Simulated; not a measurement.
# MgO: levels of theory, part 3 of 4

The task, for MgO: compare levels of theory; the runs are relaxing the atoms, phonons and relaxing cell and atoms.

DFT PBE, scalar-relativistic, plane waves, PAW, and further levels as typed in the inputs. The steps go on from the part before.

### 5 Relaxing cell and atoms: PBE

The COD entry's cell or inner coordinates are ideal or old and differ from later refinements, so a difference from it is no clean test against experiment.

input.yaml

```yaml
crystal:
  lattice:
    - [0.0, 2.1085, 2.1085]
    - [2.1085, 0.0, 2.1085]
    - [2.1085, 2.1085, 0.0]
  atoms:
    - { symbol: Mg, position: [0.0, 0.0, 0.0] }
    - { symbol: O, position: [0.5, 0.5, 0.5] }
scf:
  occupations: { method: fixed }
output:
  forces: true
  stress: true
  eigenvalues: true
kpoints:
  mp_grid: { grid: [10, 10, 10] }
hamiltonian:
  xc: pbe
relax:
  f_tol: 0.005
  cell: { stress_tol: 0.05 }
```

Launch:

```sh
> dft run input.yaml --threads 4 --pin off --max-ram 8192MiB --backend cpu --events-out ev --progress --plain --runs-dir out
```

The log of the run:

```text
Warning: RAYON_NUM_THREADS=4 ignored (pool sized by the plan → 4); use --threads N
Engine: dft, aarch64-unknown-linux-gnu
Pseudopotentials: kind: paw
Pseudopotential: Mg, paw, valence charge 10, recommended cutoff 420 eV (normal), Mg.paw
Pseudopotential: O, paw, valence charge 6, recommended cutoff 420 eV (normal), O.paw
Functional definition: PBE
  parameter kappa = 0.804
  parameter beta = 0.06672455060314922
  exchange = pbe_x(kappa = kappa, mu = beta*pi^2/3)
  correlation = pbe_c(beta = beta)
Crystal: 2 atoms, lattice volume = 18.748 Å³
Basis set: ecut = 420 eV, 339 PW (Γ), exchange–correlation on 40×40×40 points (8 copies of the dense FFT grid, shifted against one another)
Bands: 12, of which v1, the nominal top of the filled ones, is band 8 counted from 1 (7 counted from 0)
Symmetry: 48 space group operations
Space group: Fm-3m (ITA 225), of the structure as read, at distance tolerance 2.7e-5 Å
k-points: 47 of 1000
Non-local potential: Mg, projectors of the file, l = 0: 3, l = 1: 2, l = 2: 1
Non-local potential: O, projectors of the file, l = 0: 2, l = 1: 2, l = 2: 1
PAW form: soft (Blöchl's): semilocal exchange-correlation on the pseudo side does not see the compensation charge
PAW one-centre angular grid: Mg, 110 points (default); XC on 64 Gauss nodes
PAW one-centre angular grid: O, 110 points (default); XC on 64 Gauss nodes
Initial density: superposition of atomic densities (neutral atoms: chi_scale 0, normalization atom), corrected by the library's trained network
Initial wavefunctions: pseudopotential atomic-orbital guess
Functional: x = pbe(κ = 0.804, μ = 0.2195149727645171), c = pbe(β = 0.06672455060314922)
SCF iter   1: F=—  HF=-2494.132685 eV  |F-HF|=—  |Δ(HF+E_count)|=         —  Δρ=5.66e-4  dr2=7.13e-6  ethr=1.77e-3  ⟨swp⟩=4.6  Hψ=2939  notcnv=0  defer=79
preconditioner: auto → none  [insulator: Δε(μ)=4.708 eV  Ē_g=18.500 eV  n_scr=8 (ndim 8)  ℏωp=24.3 eV  f_vac=0.000  ε∞_Penn≈2.7]
SCF iter   2: F=—  HF=-2494.132729 eV  |F-HF|=—  |Δ(HF+E_count)|=   4.44e-5  Δρ=3.93e-4  dr2=1.24e-5  ethr=4.46e-8  ⟨swp⟩=3.5  Hψ=1674  notcnv=0  defer=90
SCF iter   3: F=—  HF=-2494.132747 eV  |F-HF|=—  |Δ(HF+E_count)|=   1.75e-5  Δρ=2.06e-4  dr2=1.50e-6  ethr=4.46e-8  ⟨swp⟩=2.3  Hψ=800  notcnv=0  defer=92
SCF iter   4: F=—  HF=-2494.132764 eV  |F-HF|=—  |Δ(HF+E_count)|=   1.72e-5  Δρ=6.49e-5  dr2=2.11e-7  ethr=9.40e-9  ⟨swp⟩=2.2  Hψ=924  notcnv=0  defer=92
iter 5 did not close the SCF: its close was put off for the readings that it lacked (scf_convergence_deferred on its scf_iter line)
SCF iter   5: F=-2494.132766 eV  HF=-2494.132766 eV  |F-HF|=5.43e-8  |Δ(HF+E_count)|=   2.08e-6  Δρ=2.33e-5  dr2=5.12e-8  ethr=1.32e-9  ⟨swp⟩=2.1  Hψ=768  notcnv=0  defer=92
SCF iter   6: F=-2494.132766 eV  HF=-2494.132766 eV  |F-HF|=1.24e-9  |Δ(HF+E_count)|=   2.31e-8  Δρ=3.65e-6  dr2=1.35e-9  ethr=3.20e-10  ⟨swp⟩=5.6  Hψ=2871  notcnv=0
SCF 1 converged in 6 iterations: F = -2494.132766 eV  dr2 = 1.35e-9
relax step   1: F+E_penalty+E_count = -2494.13276607 eV  Δ(F+E_penalty+E_count) = +0.000e0 eV  max|allowed force component| = 9.179e-30 eV/Å  Δτ_max = 0.0000 Å  P = +4.096 GPa  Ω = 18.748 Å³  (6 SCF iters, dr2 threshold 1.00e-7 eV, accepted)
Crystal: 2 atoms, lattice volume = 18.953 Å³
Initial density: handed on by an earlier stage of this run
Initial wavefunctions: those handed on with the density
iter 1 solved again at ethr=1.28e-6 eV; its pass at ethr=3.10e-3 eV (dr2=2.05e-4 eV) is discarded
SCF iter   1: F=—  HF=-2494.136116 eV  |F-HF|=—  |Δ(HF+E_count)|=         —  Δρ=1.14e-3  dr2=1.91e-4  ethr=1.28e-6  ⟨swp⟩=2.7  Hψ=3403  notcnv=0  defer=64
preconditioner: auto → none  [insulator: Δε(μ)=4.601 eV  Ē_g=18.372 eV  n_scr=8 (ndim 8)  ℏωp=24.1 eV  f_vac=0.000  ε∞_Penn≈2.7]
SCF iter   2: F=—  HF=-2494.136060 eV  |F-HF|=—  |Δ(HF+E_count)|=   5.54e-5  Δρ=5.20e-4  dr2=3.17e-5  ethr=1.19e-6  ⟨swp⟩=2.0  Hψ=831  notcnv=0  defer=68
SCF iter   3: F=—  HF=-2494.136052 eV  |F-HF|=—  |Δ(HF+E_count)|=   8.45e-6  Δρ=1.79e-4  dr2=3.91e-6  ethr=1.98e-7  ⟨swp⟩=2.0  Hψ=700  notcnv=0  defer=84
SCF iter   4: F=—  HF=-2494.136053 eV  |F-HF|=—  |Δ(HF+E_count)|=   5.75e-7  Δρ=4.83e-5  dr2=2.87e-7  ethr=2.44e-8  ⟨swp⟩=2.0  Hψ=708  notcnv=0  defer=89
SCF iter   5: F=-2494.136053 eV  HF=-2494.136053 eV  |F-HF|=4.82e-9  |Δ(HF+E_count)|=   1.25e-7  Δρ=6.62e-6  dr2=4.93e-9  ethr=1.25e-9  ⟨swp⟩=6.0  Hψ=2964  notcnv=0
SCF 2 converged in 5 iterations: F = -2494.136053 eV  dr2 = 4.93e-9
relax step   2: F+E_penalty+E_count = -2494.13605269 eV  Δ(F+E_penalty+E_count) = -3.287e-3 eV  max|allowed force component| = 5.481e-30 eV/Å  Δτ_max = 0.0000 Å  P = +2.245 GPa  Ω = 18.953 Å³  energy of the carried Pulay correction = -7.695e-4 eV  (5 SCF iters, dr2 threshold 2.00e-7 eV, accepted)
Crystal: 2 atoms, lattice volume = 19.209 Å³
iter 1 solved again at ethr=1.87e-6 eV; its pass at ethr=3.10e-3 eV (dr2=2.99e-4 eV) is discarded
SCF iter   1: F=—  HF=-2494.137023 eV  |F-HF|=—  |Δ(HF+E_count)|=         —  Δρ=1.36e-3  dr2=2.78e-4  ethr=1.87e-6  ⟨swp⟩=2.7  Hψ=3423  notcnv=0  defer=80
preconditioner: auto → none  [insulator: Δε(μ)=4.474 eV  Ē_g=18.219 eV  n_scr=8 (ndim 8)  ℏωp=24.0 eV  f_vac=0.000  ε∞_Penn≈2.7]
SCF iter   2: F=—  HF=-2494.136960 eV  |F-HF|=—  |Δ(HF+E_count)|=   6.29e-5  Δρ=6.26e-4  dr2=4.68e-5  ethr=1.74e-6  ⟨swp⟩=2.0  Hψ=837  notcnv=0  defer=76
SCF iter   3: F=—  HF=-2494.136932 eV  |F-HF|=—  |Δ(HF+E_count)|=   2.74e-5  Δρ=2.21e-4  dr2=6.10e-6  ethr=2.92e-7  ⟨swp⟩=2.0  Hψ=698  notcnv=0  defer=25
SCF iter   4: F=—  HF=-2494.136933 eV  |F-HF|=—  |Δ(HF+E_count)|=   1.02e-6  Δρ=6.12e-5  dr2=4.77e-7  ethr=3.81e-8  ⟨swp⟩=2.0  Hψ=707  notcnv=0  defer=58
SCF iter   5: F=-2494.136933 eV  HF=-2494.136933 eV  |F-HF|=7.86e-9  |Δ(HF+E_count)|=   2.05e-7  Δρ=8.50e-6  dr2=8.54e-9  ethr=1.25e-9  ⟨swp⟩=6.0  Hψ=2962  notcnv=0
SCF 3 converged in 5 iterations: F = -2494.136933 eV  dr2 = 8.54e-9
relax step   3: F+E_penalty+E_count = -2494.13693349 eV  Δ(F+E_penalty+E_count) = -8.808e-4 eV  max|allowed force component| = 4.257e-30 eV/Å  Δτ_max = 0.0000 Å  P = +0.068 GPa  Ω = 19.209 Å³  energy of the carried Pulay correction = -1.714e-3 eV  (5 SCF iters, dr2 threshold 2.00e-7 eV, accepted)
Crystal: 2 atoms, lattice volume = 19.217 Å³
iter 1 solved again at ethr=2.34e-9 eV; its pass at ethr=3.10e-3 eV (dr2=3.74e-7 eV) is discarded
SCF iter   1: F=—  HF=-2494.136921 eV  |F-HF|=—  |Δ(HF+E_count)|=         —  Δρ=4.82e-5  dr2=3.61e-7  ethr=2.34e-9  ⟨swp⟩=2.4  Hψ=3307  notcnv=0
preconditioner: auto → none  [insulator: Δε(μ)=4.474 eV  Ē_g=18.218 eV  n_scr=8 (ndim 8)  ℏωp=24.0 eV  f_vac=0.000  ε∞_Penn≈2.7]
SCF iter   2: F=—  HF=-2494.136906 eV  |F-HF|=—  |Δ(HF+E_count)|=   1.52e-5  Δρ=2.76e-5  dr2=8.62e-8  ethr=2.26e-9  ⟨swp⟩=2.0  Hψ=940  notcnv=0
SCF iter   3: F=—  HF=-2494.136906 eV  |F-HF|=—  |Δ(HF+E_count)|=   1.68e-8  Δρ=9.67e-6  dr2=1.20e-8  ethr=5.39e-10  ⟨swp⟩=2.0  Hψ=686  notcnv=0
SCF iter   4: F=-2494.136906 eV  HF=-2494.136906 eV  |F-HF|=2.35e-10  |Δ(HF+E_count)|=   6.36e-9  Δρ=2.70e-6  dr2=9.63e-10  ethr=7.19e-11  ⟨swp⟩=5.0  Hψ=2539  notcnv=0
SCF 4 converged in 4 iterations: F = -2494.136906 eV  dr2 = 9.63e-10
relax step   4: F+E_penalty+E_count = -2494.13690559 eV  Δ(F+E_penalty+E_count) = +2.790e-5 eV  max|allowed force component| = 5.465e-30 eV/Å  Δτ_max = 0.0000 Å  P = +0.001 GPa  Ω = 19.217 Å³  energy of the carried Pulay correction = -1.744e-3 eV  (4 SCF iters, dr2 threshold 1.15e-8 eV, accepted)
Basis set: ecut = 420 eV, 339 PW (Γ), exchange–correlation on 48×48×48 points (8 copies of the dense FFT grid, shifted against one another)
Initial wavefunctions: pseudopotential atomic-orbital guess (no wavefunctions were taken with the density)
iter 1 solved again at ethr=8.86e-8 eV; its pass at ethr=3.10e-3 eV (dr2=1.42e-5 eV) is discarded
SCF iter   1: F=—  HF=-2494.138847 eV  |F-HF|=—  |Δ(HF+E_count)|=         —  Δρ=3.09e-4  dr2=1.72e-6  ethr=8.86e-8  ⟨swp⟩=2.5  Hψ=4365  notcnv=0  defer=89
SCF iter   2: F=—  HF=-2494.138885 eV  |F-HF|=—  |Δ(HF+E_count)|=   3.72e-5  Δρ=1.50e-4  dr2=6.58e-7  ethr=1.07e-8  ⟨swp⟩=2.0  Hψ=752  notcnv=0  defer=63
SCF iter   3: F=—  HF=-2494.138898 eV  |F-HF|=—  |Δ(HF+E_count)|=   1.31e-5  Δρ=7.18e-5  dr2=1.13e-7  ethr=4.11e-9  ⟨swp⟩=2.0  Hψ=697  notcnv=0  defer=63
SCF iter   4: F=—  HF=-2494.138901 eV  |F-HF|=—  |Δ(HF+E_count)|=   3.50e-6  Δρ=3.70e-6  dr2=7.15e-10  ethr=7.09e-10  ⟨swp⟩=2.0  Hψ=752  notcnv=0  defer=64
SCF iter   5: F=—  HF=-2494.138901 eV  |F-HF|=—  |Δ(HF+E_count)|=   5.30e-9  Δρ=7.84e-7  dr2=9.30e-11  ethr=4.47e-12  ⟨swp⟩=2.0  Hψ=752  notcnv=0  defer=64
SCF iter   6: F=-2494.138901 eV  HF=-2494.138901 eV  |F-HF|=4.55e-13  |Δ(HF+E_count)|=  2.77e-11  Δρ=1.09e-7  dr2=1.45e-12  ethr=1.00e-12  ⟨swp⟩=7.4  Hψ=2801  notcnv=0
SCF 5 converged in 6 iterations: F = -2494.138901 eV  dr2 = 1.45e-12
relax step   5: F+E_penalty+E_count = -2494.13890129 eV  Δ(F+E_penalty+E_count) = -1.996e-3 eV  max|allowed force component| = 5.900e-30 eV/Å  Δτ_max = 0.0000 Å  P = +0.206 GPa  Ω = 19.217 Å³  stress off target by 2.06e-1 GPa  SCF on the basis re-selected at this cell (its energy is not comparable with the rows above)  (6 SCF iters)
basis re-selected at this cell: Δ(F+E_penalty+E_count) = -1.996e-3 eV, ΔP = +0.204 GPa vs the last step (what re-selecting the basis moved, of the pressure what is left beyond the Pulay correction that the steps carried, after the strain that the cell walked since its last selection, with what the two solves' SCF thresholds leave and, on support functions, any second-order correction that the steps lacked; it is no measure of the basis error at this ecutwfc). The dense FFT grid was sized anew with the basis: this SCF ran on 24×24×24 points, the steps before it on 20×20×20, so part of this shift can come from that change (see relax.cell in the input reference). This SCF's stress stands 2.06e-1 GPa from its target on what of the cell is left free (relax.cell.stress_tol is 5.00e-2 GPa) and its largest allowed force component is 5.90e-30 eV/Å (relax.f_tol is 5.00e-3 eV/Å): not within both, so this SCF does not close the relaxation
Crystal: 2 atoms, lattice volume = 19.242 Å³
iter 1 solved again at ethr=1.60e-8 eV; its pass at ethr=3.10e-3 eV (dr2=2.56e-6 eV) is discarded
SCF iter   1: F=—  HF=-2494.138836 eV  |F-HF|=—  |Δ(HF+E_count)|=         —  Δρ=1.27e-4  dr2=2.42e-6  ethr=1.60e-8  ⟨swp⟩=2.5  Hψ=3312  notcnv=0
preconditioner: auto → none  [insulator: Δε(μ)=4.461 eV  Ē_g=18.203 eV  n_scr=8 (ndim 8)  ℏωp=23.9 eV  f_vac=0.000  ε∞_Penn≈2.7]
SCF iter   2: F=—  HF=-2494.138823 eV  |F-HF|=—  |Δ(HF+E_count)|=   1.31e-5  Δρ=5.67e-5  dr2=3.81e-7  ethr=1.51e-8  ⟨swp⟩=2.0  Hψ=751  notcnv=0
SCF iter   3: F=-2494.138823 eV  HF=-2494.138823 eV  |F-HF|=1.79e-9  |Δ(HF+E_count)|=   9.34e-8  Δρ=2.12e-5  dr2=5.71e-8  ethr=6.60e-10  ⟨swp⟩=5.4  Hψ=2784  notcnv=0
SCF 6 converged in 3 iterations: F = -2494.138823 eV  dr2 = 5.71e-8
relax step   6: F+E_penalty+E_count = -2494.13882314 eV  Δ(F+E_penalty+E_count) = +7.814e-5 eV  max|allowed force component| = 1.972e-30 eV/Å  Δτ_max = 0.0000 Å  P = +0.009 GPa  Ω = 19.242 Å³  energy of the carried Pulay correction = -9.470e-5 eV  (3 SCF iters, dr2 threshold 1.06e-7 eV, accepted)
iter 1 solved again at ethr=5.14e-8 eV; its pass at ethr=3.10e-3 eV (dr2=8.23e-6 eV) is discarded
SCF iter   1: F=—  HF=-2494.138976 eV  |F-HF|=—  |Δ(HF+E_count)|=         —  Δρ=2.21e-5  dr2=5.04e-8  ethr=5.14e-8  ⟨swp⟩=2.8  Hψ=4386  notcnv=0  defer=90
SCF iter   2: F=—  HF=-2494.138963 eV  |F-HF|=—  |Δ(HF+E_count)|=   1.31e-5  Δρ=1.19e-5  dr2=1.32e-8  ethr=3.15e-10  ⟨swp⟩=2.0  Hψ=894  notcnv=0  defer=63
SCF iter   3: F=—  HF=-2494.138963 eV  |F-HF|=—  |Δ(HF+E_count)|=   8.02e-9  Δρ=4.65e-6  dr2=2.79e-9  ethr=8.24e-11  ⟨swp⟩=2.0  Hψ=752  notcnv=0  defer=63
SCF iter   4: F=—  HF=-2494.138963 eV  |F-HF|=—  |Δ(HF+E_count)|=  9.40e-10  Δρ=6.76e-7  dr2=7.52e-11  ethr=1.74e-11  ⟨swp⟩=2.1  Hψ=728  notcnv=0  defer=63
SCF iter   5: F=-2494.138963 eV  HF=-2494.138963 eV  |F-HF|=3.18e-12  |Δ(HF+E_count)|=  4.91e-11  Δρ=3.26e-7  dr2=8.60e-12  ethr=1.00e-12  ⟨swp⟩=7.8  Hψ=2807  notcnv=0
SCF 7 converged in 5 iterations: F = -2494.138963 eV  dr2 = 8.60e-12
relax step   7: F+E_penalty+E_count = -2494.13896325 eV  Δ(F+E_penalty+E_count) = -1.401e-4 eV  max|allowed force component| = 4.339e-30 eV/Å  Δτ_max = 0.0000 Å  P = +0.013 GPa  Ω = 19.242 Å³  stress off target by 1.32e-2 GPa  SCF on the basis re-selected at this cell (its energy is not comparable with the rows above)  (5 SCF iters)
basis re-selected at this cell: Δ(F+E_penalty+E_count) = -1.401e-4 eV, ΔP = +0.004 GPa vs the last step (what re-selecting the basis moved, of the pressure what is left beyond the Pulay correction that the steps carried, after the strain that the cell walked since its last selection, with what the two solves' SCF thresholds leave and, on support functions, any second-order correction that the steps lacked; it is no measure of the basis error at this ecutwfc). This SCF's stress stands 1.32e-2 GPa from its target on what of the cell is left free (relax.cell.stress_tol is 5.00e-2 GPa) and its largest allowed force component is 4.34e-30 eV/Å (relax.f_tol is 5.00e-3 eV/Å): within both
SCF converged after 5 iterations
Free energy (F): -2494.138963 eV
Harris-Foulkes:  -2494.138963 eV  (|F-HF|=3.18e-12)
Internal energy: -2494.138963 eV  (E = F + TS)
E sigma→0 (E₀):  -2494.138963 eV
Fermi energy:    7.774572 eV
--- Per-component energies (eV) ---
  E_band       = -298.645083
  E_kinetic    = 255.005399
  E_local      = -1620.950136  (includes V_loc(G=0)·N_el)
  E_nonlocal   = 142.755633
  E_hartree    = 560.959496
  E_xc         = -105.023393
  E_vxc        = -134.567039  (∫ρ·V_xc dr)
  E_paw        = -450.143989  (= ΣΔE_a)
  E_vpaw       = -62.810396  (= ΣTr[D̂ρ^β])
  E_aug_tail   = 0.002471  (compensation charges beyond the density's cutoff)
  E_ewald      = -1276.744445
  E_smearing   = -0.000000  (= −TS)
  E_closure    = -0.000000  (closes the sum)
  Σ components = -2494.138963   (vs F -2494.138963, Δ=0.00e0)
--- Forces (eV/Å), atoms counted from 1 ---
  atom   1  Mg    -0.00000000    -0.00000000     0.00000000
  atom   2  O      0.00000000     0.00000000     0.00000000
  max |Σ_I F_I| component: 8.15e-30 eV/Å
--- Stress (GPa, compression-positive) ---
        0.013216      -0.000000       0.000000
       -0.000000       0.013216      -0.000000
        0.000000       0.000000       0.013216
  P = ⅓ Tr σ = 0.0132 GPa (0.132 kbar)
--- Band table (eV; the first three rows and the last of 47) ---
  k-point 0: bands = ["-64.6276", "-31.3520", "-31.3520", "-31.3520", "-9.3309", "7.7746", "7.7746", "7.7746", "12.2359", "23.4253", "23.4253", "23.4253"]
  k-point 1: bands = ["-64.6268", "-31.3594", "-31.3528", "-31.3528", "-9.2275", "7.1292", "7.7100", "7.7100", "12.8665", "22.1790", "23.6530", "23.6530"]
  k-point 2: bands = ["-64.6250", "-31.3786", "-31.3548", "-31.3548", "-8.9443", "5.8412", "7.5483", "7.5483", "14.0652", "20.6573", "24.0999", "24.0999"]
  k-point 46: bands = ["-64.6176", "-31.4034", "-31.3912", "-31.3793", "-7.8238", "4.5620", "5.3421", "6.0995", "18.6395", "19.2851", "19.7329", "23.3273"]
--- Relaxed structure (5 steps of the walk, 5 accepted, 2 SCFs on fresh bases) ---
  F+E_penalty+E_count = -2494.13896325 eV   max|allowed force component| = 4.339e-30 eV/Å   (the final SCF, on the basis selected at the relaxed cell)
  cell:  # Å, volume = 19.2416 Å³
    - [2.5476860164477946e-34, 2.126851801386458, 2.126851801386458]
    - [2.126851801386458, 4.4584505287836404e-35, 2.126851801386458]
    - [2.126851801386458, 2.126851801386458, -4.4584505287836425e-35]
  atoms:
    - { symbol: Mg, position: [3.449083100362933e-36, -2.7354797002925405e-36, -4.4005543004667687e-36] }
    - { symbol: O, position: [0.5, 0.5, 0.5] }
```

Wall time 3.2 s (4 threads of Arm Neoverse V1, shared host); peak memory 0.26 GiB.

The steps of the relaxation:

| step | E - E(step 1) (eV/cell) | largest force component (eV/Å) | pressure (GPa) | volume (Å³) |
| --- | --- | --- | --- | --- |
| 1 | 0.0000 | 0.0000 | 4.10 | 18.75 |
| 2 | -0.0033 | 0.0000 | 2.25 | 18.95 |
| 3 | -0.0042 | 0.0000 | 0.07 | 19.21 |
| 4 | -0.0041 | 0.0000 | 0.00 | 19.22 |
| 5 | -0.0061 | 0.0000 | 0.21 | 19.22 |
| 6 | -0.0061 | 0.0000 | 0.01 | 19.24 |
| 7 | -0.0062 | 0.0000 | 0.01 | 19.24 |

Step 1 is the start. Steps 5, 7 each repeat the geometry before them on a plane-wave basis chosen anew, so the energy can jump there without any move.

Lengths and angles in the start's conventional setting:

|  | before | after | change |
| --- | --- | --- | --- |
| a (Å) | 4.217 | 4.254 | +0.9 % |
| b (Å) | 4.217 | 4.254 | +0.9 % |
| c (Å) | 4.217 | 4.254 | +0.9 % |
| volume (Å³/atom) | 9.37 | 9.62 | +2.6 % |
| shortest distance (Å) | 2.108 | 2.127 | +0.9 % |
| space group (0.01 Å) | Fm-3m | Fm-3m | same |

The run keeps the 48 symmetry operations of the start, so it could not have lowered the symmetry.

(Part 3 of 4 ends here.)
